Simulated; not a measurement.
# BW2: energy over volume and cell shape, part 4 of 4

How does the energy of BW2 (I4/mcm, No. 140; 6 atoms in the cell) change over two coordinates at once? A grid of runs gives the map.

DFT PBE, scalar-relativistic, plane waves, PAW.

## Step 11: Grid point (11.93 Å³, 0.906)

File input.yaml:

```yaml
crystal:
  lattice:
    - [-2.7036846164, 2.7036846164, 2.4484567886]
    - [2.7036846164, -2.7036846164, 2.4484567886]
    - [2.7036846164, 2.7036846164, -2.4484567886]
  atoms:
    - { symbol: B, position: [0.25, 0.25, 0.0] }
    - { symbol: B, position: [0.75, 0.75, 0.0] }
    - { symbol: W, position: [0.6701260166, 0.1701260166, 0.8402520332] }
    - { symbol: W, position: [0.1701260166, 0.3298739834, 0.5] }
    - { symbol: W, position: [0.3298739834, 0.8298739834, 0.1597479667] }
    - { symbol: W, position: [0.8298739834, 0.6701260166, 0.5] }
basis:
  ecutwfc: 520.0
kpoints:
  mp_grid: { grid: [12, 12, 12] }
hamiltonian:
  xc: pbe
  pseudopotentials: { kind: paw }
scf:
  occupations: { method: gaussian, width: 0.15 }
output:
  forces: true
  stress: true
  eigenvalues: true
```

Started as:

```
> dft run input.yaml --threads 4 --pin off --max-ram 8192MiB --backend cpu --events-out ev --progress --plain --runs-dir out
```

Standard output (excerpt; [...] marks lines left out):

```text
[...]
SCF converged after 6 iterations
Free energy (F): -41852.467232 eV
[...]
E sigma→0 (E₀):  -41852.451194 eV
Entropy (-TS):   -0.032076 eV (-5.346 meV/atom)
Fermi energy:    22.414812 eV
[...]
--- Forces (eV/Å), atoms counted from 1 ---
  atom   1  B      0.00000000    -0.00000000     0.00000000
  atom   2  B      0.00000000    -0.00000000     0.00000000
  atom   3  W      0.15002996     0.15002996     0.00000000
  atom   4  W     -0.15002996     0.15002996     0.00000000
  atom   5  W     -0.15002996    -0.15002996     0.00000000
  atom   6  W      0.15002996    -0.15002996     0.00000000
[...]
--- Stress (GPa, compression-positive) ---
       20.602868       0.000000       0.000000
        0.000000      20.602868       0.000000
        0.000000      -0.000000       3.996471
  P = ⅓ Tr σ = 15.0674 GPa (150.674 kbar)
--- Band table (eV; the first three rows and the last of 163) ---
[...]
```

Wall time 14 s (4 threads of Arm Neoverse N1, shared host); peak memory 0.69 GiB.

That is 44 meV/atom from the zero.

## Step 12: Variant: chi_scale 0.0, n_extra_bands 8, ecutwfc left out

input.yaml: that of step 11 with these lines changed.

```diff
@@ -12,4 +12,2 @@
     - { symbol: W, position: [0.8298739834, 0.6701260166, 0.5] }
-basis:
-  ecutwfc: 520.0
 kpoints:
@@ -21,5 +19,7 @@
   occupations: { method: gaussian, width: 0.15 }
+  initial_density: { chi_scale: 0.0 }
+  n_extra_bands: 8
 output:
   forces: true
+  eigenvalues: true
   stress: true
-  eigenvalues: true
```

Started as:

```
> dft run input.yaml --threads 4 --pin off --max-ram 8192MiB --backend cpu --events-out ev --progress --plain --runs-dir out
```

Standard output (excerpt; [...] marks lines left out):

```text
Warning: RAYON_NUM_THREADS=4 ignored (pool sized by the plan → 4); use --threads N
scf.n_extra_bands = 8 over 31 filled bands (N_el = 62.0): the run solves 39 bands
[...]
Pseudopotentials: kind: paw
Pseudopotential: B, paw, valence charge 3, recommended cutoff 420 eV (normal), B.paw
Pseudopotential: W, paw, valence charge 14, recommended cutoff 420 eV (normal), W.paw
Functional definition: PBE
[...]
Crystal: 6 atoms, lattice volume = 71.592 Å³
[...]
  atom   3  W      0.15035010     0.15035010     0.00000000
  atom   4  W     -0.15035010     0.15035010     0.00000000
  atom   5  W     -0.15035010    -0.15035010     0.00000000
  atom   6  W      0.15035010    -0.15035010    -0.00000000
[...]
--- Stress (GPa, compression-positive) ---
       20.614905       0.000000       0.000000
        0.000000      20.614905       0.000000
        0.000000       0.000000       4.017279
  P = ⅓ Tr σ = 15.0824 GPa (150.824 kbar)
--- Band table (eV; the first three rows and the last of 163) ---
[...]
```

It took 11 s on 4 threads of Arm Neoverse N1, shared host; peak memory 0.59 GiB.

| run | ending | energy change | pressure (GPa) | gap (eV) | force (eV/Å) | cycles | time |
| --- | --- | --- | --- | --- | --- | --- | --- |
| step 11 | converged | 0 | 15.1 | 0.00 | 0.21 | 6 | 14 s |
| variant | converged | +1.2 meV/atom | 15.1 | 0.00 | 0.21 | 7 | 11 s |

Changing the start, band count and cutoff moves the energy by +1.2 meV/atom.

## Step 13: The run at (10.94 Å³, 0.906)

input.yaml: that of step 11 with these lines changed.

```diff
@@ -2,5 +2,5 @@
   lattice:
-    - [-2.7036846164, 2.7036846164, 2.4484567886]
-    - [2.7036846164, -2.7036846164, 2.4484567886]
-    - [2.7036846164, 2.7036846164, -2.4484567886]
+    - [-2.6264204711, 2.6264204711, 2.3784863786]
+    - [2.6264204711, -2.6264204711, 2.3784863786]
+    - [2.6264204711, 2.6264204711, -2.3784863786]
   atoms:
```

Started as:

```
> dft run input.yaml --threads 4 --pin off --max-ram 8192MiB --backend cpu --events-out ev --progress --plain --runs-dir out
```

Standard output (excerpt; [...] marks lines left out):

```text
[...]
SCF converged after 6 iterations
Free energy (F): -41851.213597 eV
[...]
E sigma→0 (E₀):  -41851.199074 eV
Entropy (-TS):   -0.029045 eV (-4.841 meV/atom)
Fermi energy:    24.654652 eV
[...]
--- Forces (eV/Å), atoms counted from 1 ---
  atom   1  B      0.00000000     0.00000000     0.00000000
  atom   2  B      0.00000000     0.00000000     0.00000000
  atom   3  W      0.09934296     0.09934296     0.00000000
  atom   4  W     -0.09934296     0.09934296    -0.00000000
  atom   5  W     -0.09934296    -0.09934296     0.00000000
  atom   6  W      0.09934296    -0.09934296     0.00000000
[...]
--- Stress (GPa, compression-positive) ---
       61.998101      -0.000000       0.000000
       -0.000000      61.998101       0.000000
        0.000000       0.000000      41.146407
  P = ⅓ Tr σ = 55.0475 GPa (550.475 kbar)
--- Band table (eV; the first three rows and the last of 163) ---
[...]
```

It took 13 s on 4 threads of Arm Neoverse N1, shared host; peak memory 0.67 GiB.

That is 253 meV/atom from the zero.

## Step 14: Grid point (12.43 Å³, 0.836)

input.yaml: that of step 13 with these lines changed.

```diff
@@ -2,5 +2,5 @@
   lattice:
-    - [-2.6264204711, 2.6264204711, 2.3784863786]
-    - [2.6264204711, -2.6264204711, 2.3784863786]
-    - [2.6264204711, 2.6264204711, -2.3784863786]
+    - [-2.8148786336, 2.8148786336, 2.3529570498]
+    - [2.8148786336, -2.8148786336, 2.3529570498]
+    - [2.8148786336, 2.8148786336, -2.3529570498]
   atoms:
```

Started as:

```
> dft run input.yaml --threads 4 --pin off --max-ram 8192MiB --backend cpu --events-out ev --progress --plain --runs-dir out
```

Standard output (excerpt; [...] marks lines left out):

```text
[...]
SCF converged after 6 iterations
Free energy (F): -41852.700724 eV
[...]
E sigma→0 (E₀):  -41852.681218 eV
Entropy (-TS):   -0.039011 eV (-6.502 meV/atom)
Fermi energy:    21.430533 eV
[...]
--- Forces (eV/Å), atoms counted from 1 ---
  atom   1  B     -0.00000000    -0.00000000     0.00000000
  atom   2  B     -0.00000000     0.00000000     0.00000000
  atom   3  W     -0.06925483    -0.06925483     0.00000000
  atom   4  W      0.06925483    -0.06925483    -0.00000000
  atom   5  W      0.06925483     0.06925483     0.00000000
  atom   6  W     -0.06925483     0.06925483    -0.00000000
[...]
--- Stress (GPa, compression-positive) ---
       -2.463048      -0.000000       0.000000
       -0.000000      -2.463048       0.000000
        0.000000      -0.000000       5.555233
  P = ⅓ Tr σ = 0.2097 GPa (2.097 kbar)
--- Band table (eV; the first three rows and the last of 163) ---
[...]
```

Wall time 15 s (4 threads of Arm Neoverse N1, shared host); peak memory 0.71 GiB.

That is 5 meV/atom from the zero.

## Step 15: Point (10.94 Å³, 0.858)

input.yaml: that of step 14 with these lines changed.

```diff
@@ -2,5 +2,5 @@
   lattice:
-    - [-2.8148786336, 2.8148786336, 2.3529570498]
-    - [2.8148786336, -2.8148786336, 2.3529570498]
-    - [2.8148786336, 2.8148786336, -2.3529570498]
+    - [-2.6736082976, 2.6736082976, 2.2952691384]
+    - [2.6736082976, -2.6736082976, 2.2952691384]
+    - [2.6736082976, 2.6736082976, -2.2952691384]
   atoms:
```

Started as:

```
> dft run input.yaml --threads 4 --pin off --max-ram 8192MiB --backend cpu --events-out ev --progress --plain --runs-dir out
```

Standard output (excerpt; [...] marks lines left out):

```text
Warning: RAYON_NUM_THREADS=4 ignored (pool sized by the plan → 4); use --threads N
[...]
Pseudopotentials: kind: paw
Pseudopotential: B, paw, valence charge 3, recommended cutoff 420 eV (normal), B.paw
Pseudopotential: W, paw, valence charge 14, recommended cutoff 420 eV (normal), W.paw
Functional definition: PBE
[...]
Crystal: 6 atoms, lattice volume = 65.628 Å³
[...]
  atom   3  W     -0.16615540    -0.16615540     0.00000000
  atom   4  W      0.16615540    -0.16615540     0.00000000
  atom   5  W      0.16615540     0.16615540     0.00000000
  atom   6  W     -0.16615540     0.16615540     0.00000000
[...]
--- Stress (GPa, compression-positive) ---
       54.410191       0.000000       0.000000
        0.000000      54.410191      -0.000000
        0.000000      -0.000000      55.351013
  P = ⅓ Tr σ = 54.7238 GPa (547.238 kbar)
--- Band table (eV; the first three rows and the last of 163) ---
[...]
```

Run time: 13 s. Hardware: 4 threads of Arm Neoverse N1, shared host; peak memory 0.67 GiB.

That is 229 meV/atom from the zero.

## Step 16: Energy over the grid

49 points were computed. Energies in meV/atom, from the relaxed crystal:

| c/a of the conventional cell ↓, volume per atom (Å³) → | 10.94 | 11.44 | 11.93 | 12.43 | 12.93 | 13.42 | 13.92 |
| --- | --- | --- | --- | --- | --- | --- | --- |
| 0.930 | 284 | 146 | 71 | 45 | 61 | 109 | 185 |
| 0.906 | 253 | 118 | 44 | 21 | 38 | 89 | 167 |
| 0.882 | 234 | 100 | 27 | 5 | 24 | 76 | 155 |
| 0.858 | 229 | 94 | 22 | 0 | 19 | 72 | 151 |
| 0.836 | 236 | 101 | 28 | 5 | 24 | 76 | 155 |
| 0.814 | 259 | 122 | 47 | 22 | 39 | 90 | 168 |
| 0.792 | 295 | 155 | 77 | 50 | 65 | 114 | 190 |

On the same grid, pressure (GPa):

```tsv
c/a of the conventional cell ↓, volume per atom (Å³) →	10.94	11.44	11.93	12.43	12.93	13.42	13.92
0.930	56	34	16	1	−11	−20	−28
0.906	55	33	15	0	−11	−21	−29
0.882	55	33	15	0	−12	−21	−29
0.858	55	33	15	0	−12	−22	−29
0.836	55	33	15	0	−12	−21	−29
0.814	56	34	15	1	−11	−21	−29
0.792	57	34	16	1	−11	−20	−28
```

## Step 17: Outcome

The summary covers parts 1 to 4. Changes of volume or cell count from the first structure of part 1.

```
                                                                                                                       quantity                                                                                                    value
                                                                                                    relaxed cell (conventional)                                a = 5.580 Å, b = 5.580 Å, c = 4.790 Å, α = 90.00°, β = 90.00°, γ = 90.00°
                                                                                                           space group (0.01 Å)                                                                                         I4/mcm (No. 140)
                                                                                                                         volume                                                                                            12.43 Å³/atom
                                                                                                                   lowest point                                                                            (12.43 Å³, 0.858), 0 meV/atom
                                                                                                         highest computed point                                                         (10.94 Å³, 0.792), 295 meV/atom above the lowest
                                                                                                                 pressure (GPa)                               −29 at (13.92 Å³, 0.858) to 57 at (10.94 Å³, 0.792); 0 at the lowest point
                                                                                                            time for all points                                                                         13 min on 4 threads, shared host
step 7, run with hubbard.sites [{species: W, l: d, u_eff: 3.0}], hubbard.double_counting fll, ecutwfc left out (against step 6)  +2.47 eV/atom; the pressure goes from -11.7 to -11.0 GPa; the largest force goes from 0.02 to 0.06 eV/Å
                                           step 12, run with chi_scale 0.0, n_extra_bands 8, ecutwfc left out (against step 11)                                                                                            +1.2 meV/atom
```

What this shows: The relaxed volume is 1.4 % larger than at the start. PBE usually gives cells somewhat too large. Against the measured lattice constant a of BW2, 5.564 Å (a printed reference work, data compilation, original work of 1947), the calculated 5.580 Å is off by +0.3 %. Against the measured lattice constant c of BW2, 4.74 Å (a printed reference work, data compilation, original work of 1947), the calculated 4.790 Å is off by +1.1 %. That is the cell relaxed with PBE, without thermal expansion or zero-point motion. The lowest computed point is at (12.43 Å³, 0.858), which is the relaxed crystal itself. No other kind of well shows on this grid. The highest computed point, (10.94 Å³, 0.792), lies 295 meV/atom above the lowest. Round the minimum the two coordinates are nearly uncoupled. The runs treat W without spin-orbit coupling.
